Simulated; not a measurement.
# CH₃I: a rigid scan of the bond length C1–I2

How does the energy rise as the bond length C1–I2 leaves its equilibrium value, and do density functionals follow CCSD(T)? No other atom is relaxed.

The runs use an electronic-structure code, Gaussian basis; single points in def2-TZVPP.

Levels: PBE-D4, r2SCAN-D4, PBE0-D4, B3LYP-D4, wB97M-V, Hartree-Fock, MP2, CCSD, CCSD(T). The scan takes 1.746, 1.836, 1.967, 2.121, 2.291, 2.474, 2.669, 2.873, 3.087 Å.

Correlated methods freeze the cores. Filled d shells of the heavier atoms are correlated. Core potentials replace the inner electrons past krypton, and spin-orbit coupling is left out. B3LYP uses VWN-RPA correlation.

28 further runs of the same task are left out: 28 set aside as unsound or not needed.

## Step 1: Starting geometry

The minimum, relaxed at PBE0-D4: SMILES `CI`, 5 atoms, charge 0, spin multiplicity 1.

Atoms are counted from 1 here; the program's logs count them from 0.

Bond lengths: C1–I2 2.129 Å, C1–H3 1.086 Å, C1–H4 1.086 Å, C1–H5 1.086 Å. Angles: I2–C1–H3 107.7°, I2–C1–H4 107.7°, I2–C1–H5 107.7°, H3–C1–H4 111.2°, H3–C1–H5 111.2°, H4–C1–H5 111.2°.

Geometry (Å):

```
atom    x (Å)    y (Å)    z (Å)
  C1  -0.0342  -0.1776   0.1448
  I2   0.3778   1.3437  -1.2865
  H3   0.7709  -0.9041   0.0947
  H4  -0.0780   0.2929   1.1223
  H5  -0.9866  -0.6285  -0.1166
```

Energies of the minimum (eV), from earlier single points: PBE-D4 -9185.59025, r2SCAN-D4 -9189.90103, PBE0-D4 -9186.49875, B3LYP-D4 -9190.33683, wB97M-V -9186.18614, CCSD(T) -9169.56728.

At the minimum the bond length C1–I2 is 2.129 Å.

## Step 2: C1–I2 = 1.746 Å

ccsdt-tzvpp/in.yaml

```yaml
crystal:
  periodic: [false, false, false]
  atoms:
    - {symbol: C, position_ang: [-0.034248, -0.177576, 0.144825]}
    - {symbol: I, position_ang: [0.303643, 1.070048, -1.028964]}
    - {symbol: H, position_ang: [0.770935, -0.904080, 0.094657]}
    - {symbol: H, position_ang: [-0.077985, 0.292861, 1.122283]}
    - {symbol: H, position_ang: [-0.986568, -0.628544, -0.116606]}
basis:
  gaussian: {orbitals: def2-TZVPP}
correlation: {method: ccsd_t}
```

The command line of these runs was not kept.

The runs that follow: C1–I2 = 1.836 Å; C1–I2 = 1.967 Å; C1–I2 = 2.121 Å; C1–I2 = 2.291 Å; C1–I2 = 2.474 Å; C1–I2 = 2.669 Å; C1–I2 = 2.873 Å; C1–I2 = 3.087 Å.

What does the calculation give? Wanted: highest point, CCSD(T); lowest point, CCSD(T); minimum along the scan, CCSD(T); RMS deviation from CCSD(T); largest T1 diagnostic.

As calculated:

```
                       quantity                                                                                                    value
         highest point, CCSD(T)                                                                                      2154 meV at 1.746 Å
          lowest point, CCSD(T)                                                                                         0 meV at 2.129 Å
minimum along the scan, CCSD(T)                                                                                                  2.127 Å
                curvature there                                                                                               16.5 eV/Å²
     RMS deviation from CCSD(T)  PBE-D4 66, r2SCAN-D4 34, PBE0-D4 108, B3LYP-D4 73, wB97M-V 166, Hartree-Fock 174, MP2 211, CCSD 100 meV
          largest T1 diagnostic                                                                                                    0.028
```

**Reading.** A polynomial through the near points puts the CCSD(T) minimum 0.002 Å below the PBE0-D4 value. The third derivative is negative, the usual anharmonicity of a bond. Curvature against CCSD(T): PBE-D4 -10 %, Hartree-Fock +5 %. Best along the scan: r2SCAN-D4. Worst: MP2. The T1 diagnostic is large here, over the usual mark for main-group molecules (transition-metal compounds often pass it harmlessly), so CCSD(T) itself may be off. The restricted Hartree–Fock reference is unstable towards an unrestricted one at one or more of these structures.

**Sources of the measured values.**

The most precise values here come from optical frequency comb Fourier transform spectroscopy of the vapour in a multipass cell at 296 K. A fit to the ν₄ band, the degenerate asymmetric C–H stretch, places its origin at 3060.07846 ± 0.00003 cm⁻¹ [1]. The hot band ν₃+ν₄−ν₃ has its origin at 3062.04686 ± 0.00005 cm⁻¹ [1]; it starts from a molecule already excited in ν₃, the C–I stretch, and so is not a fundamental. The same fits give A = 5.144014 ± 0.000002 and B = 0.25033919 ± 0.00000003 cm⁻¹ for the v₄ = 1 state, and A = 5.147074 ± 0.000009 and B = 0.24852518 ± 0.00000002 cm⁻¹ for v₃ = v₄ = 1 [1]. These are constants of vibrationally excited states; for the ground state, a reference work gives B₀ = 0.250217 cm⁻¹ [3], and the 7501.31 MHz of another [2] is the same value in other units. The symmetric stretch ν₁ is centred at 2971 cm⁻¹ in the comb spectrum [1], against a compiled 2953.2 cm⁻¹ [3]; Fermi resonance with 2ν₅, and the way it is allowed for, may explain the difference. The other compiled fundamentals are ν₂ = 1250.8, ν₃ = 533.2, ν₅ = 1438.2 and ν₆ = 882.7 cm⁻¹, with ν₄ at 3060.3 cm⁻¹ [3].

The remaining values are taken from reference works and are not offered as fine tests. The C–H bond length is listed as 1.100 ± 0.01 Å, a dated value that is probably too long, and the C–I length as 2.140 ± 0.005 Å, both from spectroscopy [4]; another reference work gives 2.132 Å for C–I [5]. The dipole moment is given as 1.62 D [7] and, in an older value, as 1.59 D [6]. An older mean polarisability is 7.29 × 10⁻²⁴ cm³ [13]. The first ionisation energy is listed as 9.538 eV [3], and photoelectron values are 9.54 eV (vertical, e orbital) and 9.55 eV (adiabatic, to the ²E₃/₂ cation) [8]; the order of the last two is not significant at this precision. The A–X absorption continuum peaks at 38600 cm⁻¹ [3]. The C–I bond strength is 239 kJ/mol [11], or about 2.5 eV, while an old thermochemical value of 2.33 eV [3] appears too low. Relative to a static calculation without spin–orbit coupling, the C–H stretching fundamentals lie roughly 4 % below the harmonic wavenumbers, and spin–orbit coupling lowers both the first ionisation energy and the C–I dissociation energy by roughly 0.3 eV, the latter being lowered by a further 0.2 eV or so by zero-point motion. The gas-phase enthalpy of formation is 14.4 kJ/mol [10] and the proton affinity 691.7 kJ/mol [9]. The ¹²⁷I quadrupole coupling constant in the gas is −1934 MHz, and −1929 MHz in the deuterated species [12].

Sources

[1] "Line Positions and Intensities of the {\nu}$_4$ Band of Methyl Iodide Using Mid-Infrared Optical Frequency Comb Fourier Transform Spectroscopy" (2020, arXiv:2007.03718)
[2] a printed reference work, on rotational energy levels of symmetric rotor molecules
[3] a printed reference work, on electronic states and constants of methyl halide molecules
[4] a printed reference work, on bond lengths and angles of small carbon compounds
[5] a printed reference work, on hydrolysis kinetics and structure of acyl halides
[6] a printed reference work, on direct reactions of metals with organic halides
[7] a printed reference work, on permittivity and dipole moments of gases
[8] a printed reference work, on ionization energies of small gas-phase molecules
[9] a printed reference work, on gas-phase proton affinities of small molecules
[10] a printed reference work, on standard thermodynamic properties of chemical substances
[11] a printed reference work, on naming, properties and preparation of alkyl halides
[12] a printed reference work, on iodine nuclear quadrupole resonance frequencies and coupling constants
[13] a printed reference work, on dielectric and polar properties of organic molecules

Time and hardware: 178 timed runs behind this (inputs of 5 atoms) needed 0.5 to 6 s of wall time each (median 0.95 s), on 2 threads (processor not recorded). The program was a development build.
